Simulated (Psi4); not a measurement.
**BP86/cc-pVDZ (sweep point 7) run of HNO2 (SMILES O=NO)**

What is the vertical ionisation energy of HNO2 at BP86/cc-pVDZ (sweep point 7)? 

The calculation is run with Psi4 1.11.

4 further runs of the same task are left out: 4 set aside as unsound or not needed.

**What is known from experiment.**

Nitrous acid has planar trans and cis conformers, which need separate calculations. For the ideal gas at 0 K, a reference work gives formation enthalpies from the elements of $-17.37 \pm 0.32$ kcal/mol (trans) and $-16.85 \pm 0.32$ kcal/mol (cis) [1]. Another compilation gives $-78.66$ and $-76.57$ kJ/mol, respectively, for the gas [2]; these fit room temperature rather than 0 K, since the thermal shift makes the formation enthalpy more negative by roughly 6 kJ/mol. Both place trans lower, by $0.52$ kcal/mol [1] and $2.09$ kJ/mol [2]. Zero-point energy makes the 0 K formation enthalpies less negative than static reaction energies, by roughly 5 kcal/mol. The total dipole moment of the gas-phase cis conformer is compiled as $1.423$ D [4].

Infrared spectra were taken at 11 K in solid argon, on material sublimed from electron-irradiated ice and redeposited with the argon; both conformers were identified by comparison with literature band positions [3]. The trans lines include the O–H stretch at $3568.4$ cm$^{-1}$, the N=O stretch at $1688.1$ cm$^{-1}$ and, as the lower member of a close pair, the N–O–H bend at $1263.8$ cm$^{-1}$ [3]. For cis, the N=O stretch lies at $1632.8$ cm$^{-1}$ and the N–O stretch at $850.2$ cm$^{-1}$ [3]. These are anharmonic fundamentals of a molecule held in a matrix. A harmonic calculation should place the O–H stretch higher, by roughly 200 cm$^{-1}$, mostly through anharmonicity, with a smaller contribution from the lowering of this mode by argon.

Sources

[1] a printed reference work, on enthalpies of formation of small gas molecules
[2] a printed reference work, on thermochemical data and chemical exergy of inorganic compounds
[3] "VIZSLA -- Versatile Ice Zigzag Sublimation Setup for Laboratory Astrochemistry" (2021, arXiv:2107.00445)
[4] a printed reference work, on electric dipole moments of small molecules

The runs below aren't set against these values.

## (1) The molecule

HNO2 has 4 atoms, charge 0, and is taken as a singlet. As SMILES, `O=NO`. The shape is that of a GFN2-xTB optimisation.

Bond lengths: O1–N2 1.181 Å, N2–O3 1.392 Å, O3–H4 0.968 Å. Angles: O1–N2–O3 113.7°, N2–O3–H4 106.9°.

## (2) A single-point energy at BP86/cc-pVDZ (sweep point 7)

Contents of hno2.in:

```
memory 1.6 GB

molecule {
  O      0.424700     0.045690     1.471310
  N      0.319310    -0.411420     0.387280
  O     -0.357270     0.415910    -0.505360
  H     -0.386730    -0.050180    -1.353230
  symmetry c1
}

set puream true
set scf_type pk
set dft_radial_points 150
set dft_spherical_points 974

energy("bp86/cc-pVDZ")
```

Started as:

```bash
psi4 hno2.in hno2.out -n 1
```

hno2.out, cut to the lines that bear on the results:

```text
[...]
  Running in c1 symmetry.
[...]
  Nuclear repulsion =   69.815417064955625
[...]
  Multiplicity = 1
[...]
  Nalpha       = 12
  Nbeta        = 12
[...]
    Number of basis functions: 47
[...]
   @RKS iter   1:  -205.61639922527422   -1.71578e-01   1.22338e-02 DIIS/ADIIS
[...]
   @RKS iter   9:  -205.73553073891418   -3.53711e-09   2.66329e-07 DIIS
[...]
    Orbital Energies [Eh]
    ---------------------
    Doubly Occupied:
       1A    -18.851224     2A    -18.849543     3A    -14.172405
       4A     -1.127901     5A     -0.978416     6A     -0.628502
       7A     -0.503474     8A     -0.451519     9A     -0.442418
      10A     -0.351363    11A     -0.305430    12A     -0.219076
[...]
  @RKS Final Energy:  -205.73553073891418
   => Energetics <=
    Nuclear Repulsion Energy =             69.8154170649556249
    One-Electron Energy =                -419.8757166713072593
    Two-Electron Energy =                 168.6973793964361334
    DFT Exchange-Correlation Energy =     -24.3726105289986918
    Empirical Dispersion Energy =           0.0000000000000000
    VV10 Nonlocal Energy =                  0.0000000000000000
    Total Energy =                       -205.7355307389141785
[...]
 Multipole Moments:
 ------------------------------------------------------------------------------------
     Multipole            Electronic (a.u.)      Nuclear  (a.u.)        Total (a.u.)
 ------------------------------------------------------------------------------------
 L = 1.  Multiply by 2.5417464519 to convert [e a0] to [Debye]
 Dipole X            :          0.3184927           -0.4668098           -0.1483172
 Dipole Y            :         -0.1384276           -0.0751991           -0.2136267
 Dipole Z            :          0.8248050           -1.6570138           -0.8322089
 Magnitude           :                                                    0.8718979
[...]
```

Run time: 7.5 s. Hardware: 1 thread of Intel Xeon 6975P-C (Granite Rapids), shared host; peak memory 0.97 GiB.

## (3) The doublet cation, same level

Contents of input.dat:

```
memory 1.6 GB

molecule m {
  1 2
  O      0.424700     0.045690     1.471310
  N      0.319310    -0.411420     0.387280
  O     -0.357270     0.415910    -0.505360
  H     -0.386730    -0.050180    -1.353230
  symmetry c1
}

set globals {
  basis                cc-pVDZ
  reference            uks
  puream               true
  scf_type             pk
  dft_radial_points    150
  dft_spherical_points 974
  maxiter              150
}

energy('bp86')
```

Started as:

```bash
psi4 input.dat output.dat -n 1
```

output.dat, cut to the lines that bear on the results:

```text
[...]
  Running in c1 symmetry.
[...]
  Nuclear repulsion =   69.815417064955625
[...]
  Multiplicity = 2
[...]
  Nalpha       = 12
  Nbeta        = 11
[...]
    Number of basis functions: 47
[...]
   @UKS iter   1:  -205.26934642432133    1.75475e-01   9.34651e-03 ADIIS/DIIS
[...]
   @UKS iter  10:  -205.34286515335498   -1.99682e-08   8.22666e-07 DIIS
[...]
   @S^2 Observed:                7.526982830E-01
[...]
    Orbital Energies [Eh]
    ---------------------
    Alpha Occupied:
       1A    -19.277651     2A    -19.235466     3A    -14.576897
       4A     -1.518429     5A     -1.349766     6A     -0.995038
       7A     -0.883345     8A     -0.818064     9A     -0.817816
      10A     -0.722465    11A     -0.658426    12A     -0.622513
    Alpha Virtual:
      13A     -0.482208    14A     -0.287758    15A     -0.212163
      16A     -0.073621    17A      0.228838    18A      0.289434
      19A      0.312424    20A      0.315650    21A      0.420736
      22A      0.497028    23A      0.543817    24A      0.570817
      25A      0.577249    26A      0.612043    27A      0.726559
[...]
  @UKS Final Energy:  -205.34286515335498
   => Energetics <=
    Nuclear Repulsion Energy =             69.8154170649556249
    One-Electron Energy =                -411.0021123332102206
    Two-Electron Energy =                 159.7650874429178316
    DFT Exchange-Correlation Energy =     -23.9212573280182070
    Empirical Dispersion Energy =           0.0000000000000000
    VV10 Nonlocal Energy =                  0.0000000000000000
    Total Energy =                       -205.3428651533549782
[...]
 Multipole Moments:
 ------------------------------------------------------------------------------------
     Multipole            Electronic (a.u.)      Nuclear  (a.u.)        Total (a.u.)
 ------------------------------------------------------------------------------------
 L = 1.  Multiply by 2.5417464519 to convert [e a0] to [Debye]
 Dipole X            :          0.3693791           -0.4668098           -0.0974307
 Dipole Y            :         -0.3009539           -0.0751991           -0.3761530
 Dipole Z            :          0.7302871           -1.6570138           -0.9267267
 Magnitude           :                                                    1.0048911
[...]
```

It took 12 s on 1 thread of Intel Xeon 6975P-C (Granite Rapids), shared host; peak memory 0.98 GiB.

## (4) Outcome

Level: BP86/cc-pVDZ (sweep point 7).

| quantity | value |
| --- | --- |
| singlet HNO2: total energy | -205.73553 Eh |
| singlet HNO2: dipole moment | 2.22 D |
| singlet HNO2: HOMO energy | -5.96 eV |
| singlet HNO2: LUMO energy | -3.00 eV |
| singlet HNO2: HOMO–LUMO gap | 2.96 eV |
| doublet cation: total energy | -205.34287 Eh |
| doublet cation: HOMO energy (highest over α and β) | -16.94 eV |
| doublet cation: LUMO energy (lowest over α and β) | -15.42 eV |
| doublet cation: ⟨S²⟩ | 0.753 |
| vertical ionisation energy (to the doublet cation) | 10.685 eV |

**Reading.** Removing an electron at fixed nuclei costs 10.68 eV (1031 kJ/mol). The negative HOMO energy of the first species, 5.96 eV, lies 4.72 eV below that difference.
